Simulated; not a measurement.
**SiC: a relaxation**

The task: find the equilibrium cell of SiC, and whether it has a gap.

Program: the unnamed code. Level of theory: DFT HSE06, scalar-relativistic, plane waves, PAW. These are calculated values, not measurements.

**The experiment to reproduce.**

The hexagonal space group P6₃mc covers several stackings of SiC, so each value below belongs to the polytype named.

For 6H at 292 K, polarised infrared reflectance puts the E1(TO) mode at 797.5 cm⁻¹ and the LO mode for E ⊥ c at a wavelength of 10.26 µm [2]. The TO value is a one-oscillator fit to a gray crystal, with reflectance scaled to a 97% maximum; the colour is linked to impurities that should not affect the main band [2].

For E ∥ c, A1(TO) is fitted at 787.8 cm⁻¹; its position is hard to constrain but clearly below that for E ⊥ c [2]. The corresponding A1(LO) is 966.9 cm⁻¹ with one oscillator and 968.9 cm⁻¹ with four [2]. Compiled 6H dielectric constants along c are 10.03 (static) and 6.70 (high-frequency) [3]. Their ratio, about 1.5, matches the squared LO/TO frequency ratio; this is a consistency check rather than independent support, since static constants of SiC are commonly derived from phonon frequencies by this very relation.

The four-oscillator fit adds weak features at 836.0 (broad), 883.7 and 888.5 cm⁻¹; the source suggests that impurities are connected with the strength of the folded modes [2]. A synthetic moissanite gem shows a further weak mode at 970.0 cm⁻¹ for E ⊥ c, which the source finds consistent with zone folding [2].

Hard X-ray photoemission from n-type 4H wafers, through about 10 nm of annealed SiO₂ on the Si face, gives C 1s at 282.7 eV, alike for four annealing atmospheres [6]. For the N₂-annealed sample, Si 1s lies at 1840.5 ± 0.1 eV, and Si 2s at 151.8 and 151.9 ± 0.1 eV with 6 and 4 keV photons [6]. These energies depend on the Fermi level, so splittings compare better with theory than absolute positions.

Compiled 6H bond lengths are 1.886 Å (three bonds) and 1.894 Å (along the stacking axis) [7]. Compiled cyclotron-resonance masses for 6H are 0.66 ± 0.02 (perpendicular) and 1.85 ± 0.03 m₀ (parallel) for holes, and 0.48 ± 0.02 m₀ for electrons (perpendicular) [8].

The compiled 6H indirect gap, 3.02 eV, is labelled room temperature [4] but matches the known low-temperature excitonic gap. Zero-point motion and exciton binding both place such an edge below a static quasiparticle gap.

Raman lines of a natural 6H grain from siliceous breccia include A1(LO) at 963.0 ± 0.3 cm⁻¹, below both infrared results, and E2(TO) at 762.0 and 783.0 ± 0.3 cm⁻¹ [1]. The E2 lines are unusual, lying some 5 cm⁻¹ below their customary positions.

Several compiled values are doubtful. The 4H c axis of 10.053 Å [3] is roughly 0.3% short. The 6H expansion along a, 4.3 × 10⁻⁶ /K [5], is too high for room temperature, where about 3 × 10⁻⁶ /K is usual. The 4H exciton binding energy of 35 meV [9] compares with a usual 20 meV. The 6H "optical phonon energy" of 0.104 eV [10] falls between the zone-centre TO and LO energies and represents neither.

Sources

[1] "Insight into the structural, elastic and electronic properties of a new orthorhombic 6O-SiC polytype" (2020, doi:10.1038/s41598-020-64415-4)
[2] "Optical properties of silicon carbide for astrophysical applications I. New laboratory infrared reflectance spectra and optical constants" (2008, arXiv:0803.1210)
[3] a printed reference work, on basic parameters of silicon carbide polytypes
[4] a printed reference work, on semiconductor band gaps, excitons and lattice parameters
[5] a printed reference work, on material properties of III-nitride semiconductors and SiC
[6] "Effects of nitridation on SiC/SiO$_2$ structures studied by hard X-ray photoelectron spectroscopy" (2019, arXiv:1912.06592)
[7] a printed reference work, on structural, mechanical and thermal properties of silicon carbide polytypes
[8] a printed reference work, on effective masses and transport in group IV semiconductors
[9] a printed reference work, on zinc oxide ultraviolet photodetectors and wide-gap semiconductors
[10] a printed reference work, on MESFET devices and semiconductor material properties

Compared below:

From a printed reference work, textbook, for a bulk crystal of SiC at 300 K: lattice constant a 3.0806 Å; lattice constant c 15.1173 Å.

How close the calculation comes is told below.

## Step 1: The structure to begin with

It takes space group P6_3mc (No. 186, hexagonal). The conventional cell has a = 3.077 Å, b = 3.077 Å, c = 15.098 Å, α = 90.00°, β = 90.00°, γ = 120.00°. Si (site symmetry 3m) has 4 C at 1.88 to 1.89 Å as nearest neighbours. Around Si (site symmetry 3m) lie 4 C at 1.89 Å. Around C (site symmetry 3m) lie 4 Si at 1.88 to 1.89 Å. C (site symmetry 3m) is surrounded by 4 Si at 1.89 Å.

Coordinates:

```cif
data_structure
_symmetry_space_group_name_H-M 'P6_3mc'
_symmetry_Int_Tables_number 186
_cell_length_a 3.0766
_cell_length_b 3.0766
_cell_length_c 15.0981
_cell_angle_alpha 90.000
_cell_angle_beta 90.000
_cell_angle_gamma 120.000
_cell_volume 123.77
loop_
_atom_site_label
_atom_site_type_symbol
_atom_site_symmetry_multiplicity
_atom_site_Wyckoff_symbol
_atom_site_fract_x
_atom_site_fract_y
_atom_site_fract_z
_atom_site_occupancy
Si1 Si 2 b 0.33333 0.66667 0.83299 1
Si2 Si 2 b 0.66667 0.33333 0.66650 1
Si3 Si 2 a 0.00000 0.00000 0.49973 1
C1 C 2 a 0.00000 0.00000 0.87437 1
C2 C 2 b 0.33333 0.66667 0.70800 1
C3 C 2 b 0.66667 0.33333 0.54152 1
```

The structure comes from the Materials Project (structure only).

## Step 2: Probe: one point at the start

input.yaml

```yaml
crystal:
  lattice:
    - [3.07662101, 0.0, 0.0]
    - [-1.53831051, 2.66443195, 0.0]
    - [0.0, 0.0, 15.09808432]
  atoms:
    - { symbol: Si, position: [0.33333333, 0.66666667, 0.83298615] }
    - { symbol: Si, position: [0.66666667, 0.33333333, 0.33298615] }
    - { symbol: Si, position: [0.66666667, 0.33333333, 0.6665006] }
    - { symbol: Si, position: [0.33333333, 0.66666667, 0.1665006] }
    - { symbol: Si, position: [0.0, 0.0, 0.49972942] }
    - { symbol: Si, position: [0.0, 0.0, 0.99972942] }
    - { symbol: C, position: [0.0, 0.0, 0.87436641] }
    - { symbol: C, position: [0.0, 0.0, 0.37436641] }
    - { symbol: C, position: [0.33333333, 0.66666667, 0.70799678] }
    - { symbol: C, position: [0.66666667, 0.33333333, 0.20799678] }
    - { symbol: C, position: [0.66666667, 0.33333333, 0.54152164] }
    - { symbol: C, position: [0.33333333, 0.66666667, 0.04152164] }
basis:
  ecutwfc: 420
kpoints:
  mp_grid: { grid: [6, 6, 2] }
hamiltonian:
  xc: hse06
scf:
  occupations: { method: gaussian, width: 0.1 }
output:
  forces: true
  stress: true
  eigenvalues: true
```

The run is started by

```bash
dft run input.yaml --threads 8 --pin off --max-ram 20480MiB --backend cpu --events-out ev --progress --plain --runs-dir out
```

What it wrote:

```text
Warning: output.stress: scf.convergence.dr2_threshold = 1e-7 eV (the SCF's general default) is looser than the 1.2e-9 eV advised for a printed stress (1e-10 eV for each atom of the cell: 12). What an SCF threshold leaves in a stress goes as its square root, and in the free energy as the threshold itself, and one threshold admits the most on a small cell: of the crystals measured, under no hybrid functional and no lock of the moments, on runs that ended without the residual-converged pass, on stresses that held no estimate of that error, the worst erred by over 100 MPa in a component at 1e-7 eV an atom and by under 5 at 1e-10. Set scf.convergence.dr2_threshold to 1.2e-9 eV or tighter. The threshold is an SCF's pass mark: one that does not reach it within its budget of iterations ends unconverged, or closes short of it on a stop that the run arms, and scf.convergence.dr2_threshold's page says what that costs each kind of run
Warning: output.stress: scf.exx.energy_threshold = 1e-6 eV is looser than the 1.2e-7 eV advised for a stress under a hybrid functional (1e-8 eV for each atom of the cell: 12). Every SCF of the exchange loop can meet its threshold on dr2 while the loop round them stops early: no threshold on dr2 bounds what that leaves in the stress. Set scf.exx.energy_threshold to 1.2e-7 eV or tighter. The threshold is the loop's pass mark: a loop that does not reach it within its budget of cycles ends unconverged, and scf.exx.energy_threshold's page has the law
Warning: RAYON_NUM_THREADS=8 ignored (pool sized by the plan → 8); use --threads N
Engine: dft, x86_64-unknown-linux-gnu
Pseudopotentials: kind: paw
Pseudopotential: Si, paw, valence charge 4, recommended cutoff 420 eV (normal), Si.paw
Pseudopotential: C, paw, valence charge 4, recommended cutoff 420 eV (normal), C.paw
Functional definition: HSE06
  parameter a = 0.25
  parameter omega = 0.11/bohr
  exchange = pbe_x - a*pbe_x_sr(omega) + a*exact_x_sr(omega)
  correlation = pbe_c
Crystal: 12 atoms, lattice volume = 123.766 Å³
Basis set: ecut = 420 eV, 2415 PW (Γ), exchange–correlation on 48×48×216 points (8 copies of the dense FFT grid, shifted against one another)
Bands: 36, of which v1, the nominal top of the filled ones, is band 24 counted from 1 (23 counted from 0)
Symmetry: 12 space group operations
Space group: P63mc (ITA 186), of the structure as read, at distance tolerance 5.0e-5 Å
k-points: 14 of 72
Non-local potential: Si, projectors of the file, l = 0: 2, l = 1: 2, l = 2: 2
Non-local potential: C, projectors of the file, l = 0: 2, l = 1: 2, l = 2: 1
PAW form: soft (Blöchl's): semilocal exchange-correlation on the pseudo side does not see the compensation charge
PAW frozen core: Si, regenerated for the run's functional, and the local potential with it (the file was generated under x = pbe(κ = 0.804, μ = 0.2195149727645171), c = pbe(β = 0.06672455060314922))
PAW frozen core: C, regenerated for the run's functional, and the local potential with it (the file was generated under x = pbe(κ = 0.804, μ = 0.2195149727645171), c = pbe(β = 0.06672455060314922))
PAW one-centre angular grid: Si, 110 points (default); XC on 64 Gauss nodes
PAW one-centre angular grid: C, 110 points (default); XC on 64 Gauss nodes
Initial density: superposition of atomic densities (neutral atoms: chi_scale 0, normalization atom), corrected by the library's trained network
Initial wavefunctions: pseudopotential atomic-orbital guess
Functional: x = pbe(κ = 0.804, μ = 0.2195149727645171), c = pbe(β = 0.06672455060314922), warm-up for x = pbe(κ = 0.804, μ = 0.2195149727645171) + 0.25 (exact − pbe) at short range (hse, ω = 0.20786987370883472 Å⁻¹), c = pbe(β = 0.06672455060314922); HSE06 as pw.x's `hse` composes it (authors' and Libxc's form: `xc: wpbeh`)
SCF iter   1: F=—  HF=-5322.885746 eV  |F-HF|=—  |Δ(HF+E_count)|=         —  Δρ=2.19e-3  dr2=5.48e-3  ethr=1.77e-3  ⟨swp⟩=11.5  Hψ=2816  notcnv=0
preconditioner: auto → none  [insulator: Δε(μ)=1.999 eV  Ē_g=11.976 eV  σ=0.100 eV  W_gap=1.00  n_scr=10 (ndim 8)  ℏωp=23.1 eV  f_vac=0.000  D(μ)=0.00/eV (n_scr^D=0)]
iter 2 solved again at ethr=8.10e-7 eV; its pass at ethr=1.14e-5 eV (dr2=3.89e-4 eV) is discarded
SCF iter   2: F=-5322.885973 eV  HF=-5322.885707 eV  |F-HF|=2.66e-4  |Δ(HF+E_count)|=   3.84e-5  Δρ=7.66e-4  dr2=3.84e-4  ethr=8.10e-7  ⟨swp⟩=2.4  Hψ=2035  notcnv=0
SCF 1 stopped early in 2 iterations: F = -5322.885973 eV  dr2 = 3.84e-4
Initial density: handed on by an earlier stage of this run
Initial wavefunctions: those handed on with the density
Functional: x = pbe(κ = 0.804, μ = 0.2195149727645171) + 0.25 (exact − pbe) at short range (hse, ω = 0.20786987370883472 Å⁻¹), c = pbe(β = 0.06672455060314922); HSE06 as pw.x's `hse` composes it (authors' and Libxc's form: `xc: wpbeh`)
Exchange kernel: α = 0.2500, screened, ω = 0.2079 Å⁻¹, Wigner–Seitz truncation, v(0) = 1043.5490 eV·Å³, q-mesh 6×6×2, nearest image of the exchange supercell L = 18.46 Å, pair-density grid 15×15×72, without the augmentation charges, whose exchange is taken in its separable form by FFT convolution over the k-point mesh (sized by the pseudopotential files, 18×18×108 at the most), smooth part of the exact exchange by density-matrix convolution
Frozen-core exchange: fock
SCF iter   1: F=—  HF=-5326.730467 eV  |F-HF|=—  |Δ(HF+E_count)|=         —  Δρ=5.55e-3  dr2=2.27e-2  ethr=7.99e-6  ⟨swp⟩=8.3  Hψ=2537  notcnv=0
preconditioner: auto → none  [insulator: Δε(μ)=2.878 eV  Ē_g=13.755 eV  σ=0.100 eV  W_gap=1.00  n_scr=10 (ndim 8)  ℏωp=23.1 eV  f_vac=0.000  D(μ)=0.00/eV (n_scr^D=0)]
SCF iter   2: F=—  HF=-5326.721423 eV  |F-HF|=—  |Δ(HF+E_count)|=   9.04e-3  Δρ=2.51e-3  dr2=5.17e-3  ethr=7.99e-6  ⟨swp⟩=3.0  Hψ=1093  notcnv=0
SCF iter   3: F=—  HF=-5326.734243 eV  |F-HF|=—  |Δ(HF+E_count)|=   1.28e-2  Δρ=6.45e-4  dr2=5.06e-4  ethr=7.96e-6  ⟨swp⟩=3.1  Hψ=1091  notcnv=0
SCF iter   4: F=—  HF=-5326.734107 eV  |F-HF|=—  |Δ(HF+E_count)|=   1.36e-4  Δρ=1.94e-4  dr2=6.99e-5  ethr=9.45e-7  ⟨swp⟩=3.0  Hψ=1149  notcnv=0
SCF iter   5: F=—  HF=-5326.734275 eV  |F-HF|=—  |Δ(HF+E_count)|=   1.68e-4  Δρ=1.18e-4  dr2=1.97e-5  ethr=1.09e-7  ⟨swp⟩=4.0  Hψ=1417  notcnv=0
SCF iter   6: F=-5326.734267 eV  HF=-5326.734270 eV  |F-HF|=2.40e-6  |Δ(HF+E_count)|=   5.19e-6  Δρ=2.90e-5  dr2=3.99e-6  ethr=3.91e-8  ⟨swp⟩=3.0  Hψ=1016  notcnv=0
SCF 2 stopped early in 6 iterations: F = -5326.734267 eV  dr2 = 3.99e-6
  Residual-converged pass: ⟨swp⟩=4.0  Hψ=1382  notcnv=0  max |occ|·‖R‖ = 6.0e-6 eV (tolerance 6.7e-6 eV)  dr2=4.10e-6  dr2_onsite=1.67e-8  max |Δocc| = 1.2e-99
hybrid outer 1: dexx = +1.616e-2 eV, tail = 2.09e-5 eV
Exchange kernel: α = 0.2500, screened, ω = 0.2079 Å⁻¹, Wigner–Seitz truncation, v(0) = 1043.5490 eV·Å³, q-mesh 6×6×2, nearest image of the exchange supercell L = 18.46 Å, pair-density grid 15×15×72, without the augmentation charges, whose exchange is taken in its separable form by FFT convolution over the k-point mesh (sized by the pseudopotential files, 18×18×108 at the most), smooth part of the exact exchange by density-matrix convolution
Frozen-core exchange: fock
SCF iter   1: F=—  HF=-5326.734137 eV  |F-HF|=—  |Δ(HF+E_count)|=         —  Δρ=2.06e-5  dr2=1.10e-6  ethr=2.17e-7  ⟨swp⟩=6.2  Hψ=1449  notcnv=0
preconditioner: auto → none  [insulator: Δε(μ)=2.915 eV  Ē_g=13.766 eV  σ=0.100 eV  W_gap=1.00  n_scr=10 (ndim 8)  ℏωp=23.1 eV  f_vac=0.000  D(μ)=0.00/eV (n_scr^D=0)]
SCF iter   2: F=—  HF=-5326.734136 eV  |F-HF|=—  |Δ(HF+E_count)|=   1.47e-7  Δρ=7.34e-6  dr2=4.29e-8  ethr=1.81e-9  ⟨swp⟩=3.0  Hψ=1087  notcnv=0
SCF iter   3: F=—  HF=-5326.734137 eV  |F-HF|=—  |Δ(HF+E_count)|=   2.11e-7  Δρ=3.20e-6  dr2=4.17e-8  ethr=3.54e-11  ⟨swp⟩=5.8  Hψ=1705  notcnv=0  defer=2
SCF iter   4: F=—  HF=-5326.734137 eV  |F-HF|=—  |Δ(HF+E_count)|=   7.97e-9  Δρ=1.49e-6  dr2=8.59e-9  ethr=3.54e-11  ⟨swp⟩=4.0  Hψ=1079  notcnv=0
SCF iter   5: F=-5326.734137 eV  HF=-5326.734137 eV  |F-HF|=5.54e-10  |Δ(HF+E_count)|=   1.90e-9  Δρ=5.20e-7  dr2=7.23e-10  ethr=1.59e-11  ⟨swp⟩=3.0  Hψ=917  notcnv=0
SCF 3 converged in 5 iterations: F = -5326.734137 eV  dr2 = 7.23e-10
  Residual-converged pass: ⟨swp⟩=3.0  Hψ=994  notcnv=0  max |occ|·‖R‖ = 1.1e-6 eV (tolerance 1.1e-6 eV)  dr2=6.78e-10  dr2_onsite=7.55e-12  max |Δocc| = 2.6e-102
hybrid outer 2: dexx = +2.546e-7 eV, tail = 4.44e-9 eV, Δε = 1.15e-3 eV (about 1.91e-5 eV left of the loop's levels), ΔF = 2.51e-3 eV/Å (tail 1.96e-4)
hybrid SCF converged: 2 outer / 11 inner (+2 warm-up), last move |dexx| = 2.55e-7 eV, tail = 4.44e-9 eV
Stability not checked: this state was not tested for a lower state beside it, because the functional holds exact exchange (a hybrid, or Hartree-Fock), whose exchange loop this test does not read (fock_operator; see scf.lower_state_search)
Free energy (F): -5326.734137 eV
Frozen-core exchange: fock
Harris-Foulkes:  -5326.734137 eV  (|F-HF|=5.54e-10)
Internal energy: -5326.734137 eV  (E = F + TS)
E sigma→0 (E₀):  -5326.734137 eV
Fermi energy:    10.420900 eV
--- Per-component energies (eV) ---
  E_band       = 116.301362
  E_kinetic    = 815.368915
  E_local      = -620.407868  (includes V_loc(G=0)·N_el)
  E_nonlocal   = 303.552357
  E_hartree    = 193.566010
  E_xc         = -514.625988
  E_vxc        = -530.493152  (∫ρ·V_xc dr)
  E_exx        = -91.301554  (= α·E_x^exact, valence–valence)
  E_paw        = -3702.780012  (= ΣΔE_a)
  E_vpaw       = -56.247708  (= ΣTr[D̂ρ^β])
  E_aug_tail   = 0.000082  (compensation charges beyond the density's cutoff)
  E_ewald      = -1709.648072
  E_core_change = -0.458007  (= ΣΔE_core)
  E_smearing   = -0.000000  (= −TS)
  E_closure    = 0.000001  (closes the sum)
  Σ components = -5326.734137   (vs F -5326.734137, Δ=-9.09e-13)
--- Forces (eV/Å), atoms counted from 1 ---
  atom   1  Si     0.00000000    -0.00000000     0.01869079
  atom   2  Si    -0.00000000     0.00000000     0.01869079
  atom   3  Si     0.00000000    -0.00000000     0.00308559
  atom   4  Si    -0.00000000     0.00000000     0.00308559
  atom   5  Si     0.00000000    -0.00000000    -0.00223746
  atom   6  Si    -0.00000000     0.00000000    -0.00223746
  atom   7  C     -0.00000000     0.00000000    -0.00709377
  atom   8  C      0.00000000    -0.00000000    -0.00709377
  atom   9  C     -0.00000000     0.00000000    -0.00480649
  atom  10  C      0.00000000    -0.00000000    -0.00480649
  atom  11  C     -0.00000000     0.00000000    -0.00763604
  atom  12  C      0.00000000    -0.00000000    -0.00763604
  max |Σ_I F_I| component: 5.24e-6 eV/Å
--- Stress (GPa, compression-positive) ---
       -0.650963      -0.000000       0.000000
       -0.000000      -0.650963       0.000000
        0.000000       0.000000      -0.934271
  P = ⅓ Tr σ = -0.7454 GPa (-7.454 kbar)
--- Band table (eV; the first three rows and the last of 14) ---
  k-point 0: bands = ["-8.0952", "-7.5262", "-7.4904", "-5.8642", "-5.8345", "-4.2376", "-0.4540", "2.1054", "2.1485", "6.3201", "6.3543", "7.7029", "7.7029", "7.9096", "7.9096", "8.0300", "8.0300", "8.5431", "8.5431", "8.6375", "8.6375", "8.9311", "8.9644", "8.9644", "15.3567", "15.5363", "15.9647", "16.5082", "16.5824", "16.9232", "17.1486", "17.1486", "17.4026", "17.4026", "17.6437", "17.7132"]
  k-point 1: bands = ["-7.9475", "-7.9475", "-6.7942", "-6.7942", "-4.8152", "-4.8152", "0.3701", "0.3701", "4.2098", "4.2098", "7.7684", "7.7684", "7.7684", "7.7684", "8.1438", "8.1438", "8.2651", "8.2651", "8.2651", "8.2651", "8.8602", "8.8602", "8.8602", "8.8602", "15.4269", "15.4269", "16.2102", "16.2102", "16.9470", "16.9470", "17.2492", "17.2492", "17.2492", "17.2492", "17.6685", "17.6685"]
  k-point 2: bands = ["-7.5729", "-7.0122", "-6.9745", "-5.3781", "-5.3476", "-3.8070", "0.0269", "2.4051", "2.4480", "5.3481", "5.5074", "5.6095", "6.1801", "6.2347", "6.8921", "7.0374", "7.2028", "7.2370", "7.2934", "7.5247", "8.1317", "8.1749", "8.6034", "8.7061", "14.8039", "15.2156", "15.3167", "16.0468", "16.5719", "17.0487", "17.4533", "17.5831", "17.7893", "17.9316", "17.9440", "18.3046"]
  k-point 13: bands = ["-3.1801", "-3.1801", "-3.0436", "-3.0436", "-3.0029", "-3.0029", "0.8019", "0.8019", "0.9847", "0.9847", "1.4121", "1.4121", "2.6439", "2.6439", "3.2302", "3.2302", "3.6890", "3.6890", "5.6419", "5.6419", "6.1034", "6.1034", "6.5147", "6.5147", "13.6220", "13.6220", "14.3674", "14.3674", "15.6067", "15.6067", "17.6304", "17.6304", "18.9623", "18.9623", "19.7396", "19.7396"]
```

Run time: 12 s. Hardware: 8 threads of Intel Xeon 6975P-C (Granite Rapids), shared host; peak memory 2 GiB.

Read-out: pressure -0.7 GPa, largest force 0.02 eV/Å, gap on this mesh 2.91 eV. By this gap the next run takes a mesh of 12×12×2 and a smearing of 0.02 eV.

[end of part 1 of 2]
